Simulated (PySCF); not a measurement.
# Cl2 (chlorine) at M06-2X/aug-cc-pVTZ

Aim: the energy change on altering one bond length of Cl2 (chlorine) at M06-2X/aug-cc-pVTZ, from 2 runs. 

The calculation is run with PySCF 2.14.0.

2 further runs of the same task are left out: 2 set aside as unsound or not needed. Runs told in other sessions of the task aren't counted.

**What is known from experiment.**

Molecular chlorine, $\mathrm{Cl_2}$: measured properties

Chlorine is a diatomic gas under ordinary conditions. The values below are compiled ones from reference works and describe the gaseous molecule.

Spectroscopy gives an equilibrium bond length of $0.1989\ \mathrm{nm}$ [7]. Another compilation has $1.99\ \text{Å}$ [2], and an old value from band spectra is $1.98\ \text{Å}$ [8]. The harmonic constant of the stretching vibration is listed as $559.7\ \mathrm{cm^{-1}}$ [2]. An older spectroscopic value of $564.9\ \mathrm{cm^{-1}}$ [7] is doubtful, since it lies above the usual harmonic constant of about $560\ \mathrm{cm^{-1}}$, and the observed fundamental is lower still.

The spectroscopic dissociation energy $D_0$ is $2.481\ \mathrm{eV}$ [7]. The bond dissociation energy at $298\ \mathrm{K}$, from thermochemical data, is $58.2\ \mathrm{kcal/mol}$ [5], or about $2.5\ \mathrm{eV}$; the same figure is also tabulated simply as the bond energy [6]. The value at $298\ \mathrm{K}$ is expected to exceed $D_0$ by about $0.04\ \mathrm{eV}$, because it includes the thermal enthalpy of the atoms and the molecule. A static calculation without spin-orbit coupling should give a well deeper than $D_0$ by roughly $0.1\ \mathrm{eV}$, about one third of it from zero-point energy and the rest from the spin-orbit lowering of the two free atoms.

The first ionization energy is given as $11.48 \pm 0.01\ \mathrm{eV}$ [1] and as $11.50\ \mathrm{eV}$ [2]. For the electron affinity there are two older values, $2.44\ \mathrm{eV}$ [13] and $2.5\ \mathrm{eV}$ [12]. Both are close to the accepted adiabatic affinity of about $2.4\ \mathrm{eV}$; the vertical affinity is much smaller, as the bond lengthens considerably in the anion.

The mean polarizability volume is $4.50\ \text{Å}^3$ from molar refraction [11]. Other compiled values are $4.6 \times 10^{-30}\ \mathrm{m^3}$ [10] and an older $46.1 \times 10^{-25}\ \mathrm{cm^3}$ [9], which agree with each other at about $4.6\ \text{Å}^3$.

The molar heat capacity of the gas at constant pressure is $34.13\ \mathrm{J\,K^{-1}\,mol^{-1}}$ at $288.15\ \mathrm{K}$ and $1\ \mathrm{atm}$ [4]. At constant volume it is $6.01\ \mathrm{cal\,K^{-1}\,mol^{-1}}$ at room temperature [3], slightly below the usual value of roughly $6.1$ in the same unit.

Sources

[1] a printed reference work, on ionization potentials of molecular species
[2] a printed reference work, on atomic polarizabilities and spectroscopic constants of diatomic molecules
[3] a printed reference work, on kinetic theory and specific heats of gases
[4] a printed reference work, on heat capacities of gases and energy equipartition
[5] a printed reference work, on bond dissociation energies of gaseous molecules
[6] a printed reference work, on lone pairs, electronegativity and diatomic bond energies
[7] a printed reference work, on molecular spectroscopy data for small molecules
[8] a printed reference work, on interatomic potentials and constants of diatomic molecules
[9] a printed reference work, on high-pressure gas chromatography with supercritical mobile phases
[10] a printed reference work, on induced dipole interactions and molecular polarizabilities
[11] a printed reference work, on dipole moments and polarizabilities of small molecules
[12] a printed reference work, on ionization and excitation processes in gas plasmas
[13] a printed reference work, on molecular dipole moments, polarizabilities and electron affinities

The runs below aren't set against these values.

### Step 1. The molecule

The species is Cl2 (2 atoms), meant as a singlet with charge 0. SMILES: `ClCl`. Geometry: relaxed at GFN2-xTB.

Bond lengths: Cl1–Cl2 2.016 Å.

### Step 2. The energy at M06-2X/aug-cc-pVTZ

File run.py:

```python
from pyscf import gto, dft

system = gto.Mole()
system.atom = '''
Cl     1.624881    -0.541047     0.833105
Cl    -1.624881     0.541047    -0.833105
'''
system.max_memory = 1860
system.spin = 0
system.charge = 0
system.unit = 'bohr'
system.basis = 'aug-cc-pvtz'
system.verbose = 3
system.build()

myscf = dft.RKS(system)
myscf.xc = 'm06-2x'
myscf.grids.level = 5
myscf.conv_tol = 1e-10
myscf.kernel()
if not myscf.converged:
    myscf = myscf.newton().run(myscf.mo_coeff, myscf.mo_occ)

energy = myscf.e_tot
print('E = %.10f Eh' % energy)
```

Run with:

```
OMP_NUM_THREADS=1 python run.py
```

Log:

```text
converged SCF energy = -920.375607849114
E = -920.3756078491 Eh
```

It took 11 s on 1 thread of Intel Xeon Platinum 8259CL at 2.50GHz (Skylake/Cascade Lake), shared host; peak memory 0.54 GiB.

### Step 3. The distorted shape at the same level

File input.py:

```python
from pyscf import gto, dft

mol = gto.M(
    atom='''
Cl     2.112419    -0.703386     1.083074
Cl    -1.624881     0.541047    -0.833105
''',
    spin=0,
    basis='aug-cc-pvtz',
    max_memory=1860,
    unit='bohr',
    verbose=4,
    charge=0,
)

mf = dft.RKS(mol, xc='m06-2x')
mf.conv_tol = 1e-10
mf.grids.level = 5
mf.kernel()
if not mf.converged:
    mf = mf.newton().run(mf.mo_coeff, mf.mo_occ)

etot = mf.e_tot
print('E(%s) = %.9f' % ('M06-2X', etot))
```

Run with:

```
OMP_NUM_THREADS=1 python input.py
```

Log:

```text
PySCF version 2.14.0

[INPUT] num. atoms = 2
[INPUT] num. electrons = 34
[INPUT] charge = 0
[INPUT] spin (= nelec alpha-beta = 2S) = 0
[INPUT] symmetry False subgroup None
[INPUT] Mole.unit = bohr
[INPUT] Symbol           X                Y                Z      unit          X                Y                Z       unit  Magmom
[INPUT]  1 Cl     1.117843994714  -0.372215841680   0.573138078540 AA    2.112419000000  -0.703386000000   1.083074000000 Bohr   0.0
[INPUT]  2 Cl    -0.859849995657   0.286309742437  -0.440860180304 AA   -1.624881000000   0.541047000000  -0.833105000000 Bohr   0.0

nuclear repulsion = 65.975946231999
number of shells = 26
number of NR pGTOs = 150
number of NR cGTOs = 100
basis = aug-cc-pvtz
ecp = {}

******** <class 'pyscf.dft.rks.RKS'> ********
method = RKS
initial guess = minao
damping factor = 0
level_shift factor = 0
DIIS = <class 'pyscf.scf.diis.CDIIS'>
diis_start_cycle = 1
diis_space = 8
diis_damp = 0
SCF conv_tol = 1e-10
SCF conv_tol_grad = None
SCF max_cycles = 50
direct_scf = True
direct_scf_tol = 1e-13
XC library pyscf.dft.libxc version 7.0.0
    S. Lehtola, C. Steigemann, M. J.T. Oliveira, and M. A.L. Marques.,  SoftwareX 7, 1–5 (2018)
XC functionals = m06-2x
    Y. Zhao and D. G. Truhlar.,  Theor. Chem. Acc. 120, 215 (2008)
    Y. Zhao and D. G. Truhlar.,  Theor. Chem. Acc. 120, 215 (2008)
radial grids:
    Treutler-Ahlrichs [JCP 102, 346 (1995); DOI:10.1063/1.469408] (M4) radial grids

becke partition: Becke, JCP 88, 2547 (1988); DOI:10.1063/1.454033
pruning grids: <function nwchem_prune>
grids dens level: 5
symmetrized grids: False
atomic radii adjust function: <function treutler_atomic_radii_adjust>
small_rho_cutoff = 0
Set gradient conv threshold to 1e-05
Initial guess from minao.
tot grids = 86096
init E= -920.241127837981
  HOMO = -0.363055577641986  LUMO = -0.250990414197664  gap/eV = 3.04945
cycle= 1 E= -920.343757668923  delta_E= -0.103  |g|= 0.164  |ddm|= 1.07
  HOMO = -0.404509579471119  LUMO = -0.177887937317641  gap/eV = 6.16669
cycle= 2 E= -920.348066348674  delta_E= -0.00431  |g|= 0.0816  |ddm|= 0.115
  HOMO = -0.392425271550524  LUMO = -0.159566050876008  gap/eV = 6.33642
cycle= 3 E= -920.349580980881  delta_E= -0.00151  |g|= 0.0233  |ddm|= 0.0533
  HOMO = -0.394261265891554  LUMO = -0.160140584594054  gap/eV = 6.37075
cycle= 4 E= -920.349715290611  delta_E= -0.000134  |g|= 0.00147  |ddm|= 0.0114
  HOMO = -0.394590259863142  LUMO = -0.160418486442225  gap/eV = 6.37214
cycle= 5 E= -920.349715878093  delta_E= -5.87e-07  |g|= 0.000502  |ddm|= 0.00144
  HOMO = -0.394498671552783  LUMO = -0.160312602065396  gap/eV = 6.37253
cycle= 6 E= -920.349715930036  delta_E= -5.19e-08  |g|= 1.92e-05  |ddm|= 0.000362
  HOMO = -0.394497015983381  LUMO = -0.160309092180619  gap/eV = 6.37258
cycle= 7 E= -920.34971593027  delta_E= -2.34e-10  |g|= 3.64e-06  |ddm|= 2.94e-05
  HOMO = -0.394497969861665  LUMO = -0.160309936764186  gap/eV = 6.37258
cycle= 8 E= -920.349715930277  delta_E= -6.48e-12  |g|= 2.86e-07  |ddm|= 3.65e-06
  HOMO = -0.394497901320409  LUMO = -0.160309837912802  gap/eV = 6.37258
Extra cycle  E= -920.349715930275  delta_E= 1.59e-12  |g|= 1.11e-07  |ddm|= 3.92e-07
converged SCF energy = -920.349715930275
E(M06-2X) = -920.349715930
```

It took 11 s on 1 thread of Intel Xeon Platinum 8259CL at 2.50GHz (Skylake/Cascade Lake), shared host; peak memory 0.54 GiB.

### Step 4. Outcome

At M06-2X/aug-cc-pVTZ:

| quantity | value |
| --- | --- |
| first shape: total energy | -920.37561 Eh |
| first shape: dipole moment | 0.00 D |
| first shape: HOMO energy | -10.15 eV |
| first shape: LUMO energy | -2.24 eV |
| first shape: HOMO–LUMO gap | 7.91 eV |
| distorted shape: total energy | -920.34972 Eh |
| distorted shape: dipole moment | 0.00 D |
| distorted shape: HOMO energy | -10.73 eV |
| distorted shape: LUMO energy | -4.36 eV |
| distorted shape: HOMO–LUMO gap | 6.37 eV |
| energy change with the Cl1–Cl2 bond stretched from 2.016 to 2.318 Å | 0.705 eV |

**Reading.** With the Cl1–Cl2 bond stretched from 2.016 to 2.318 Å the energy rises by 0.70 eV (16.2 kcal/mol). The first shape isn't relaxed at this level, so the change isn't measured from a minimum.
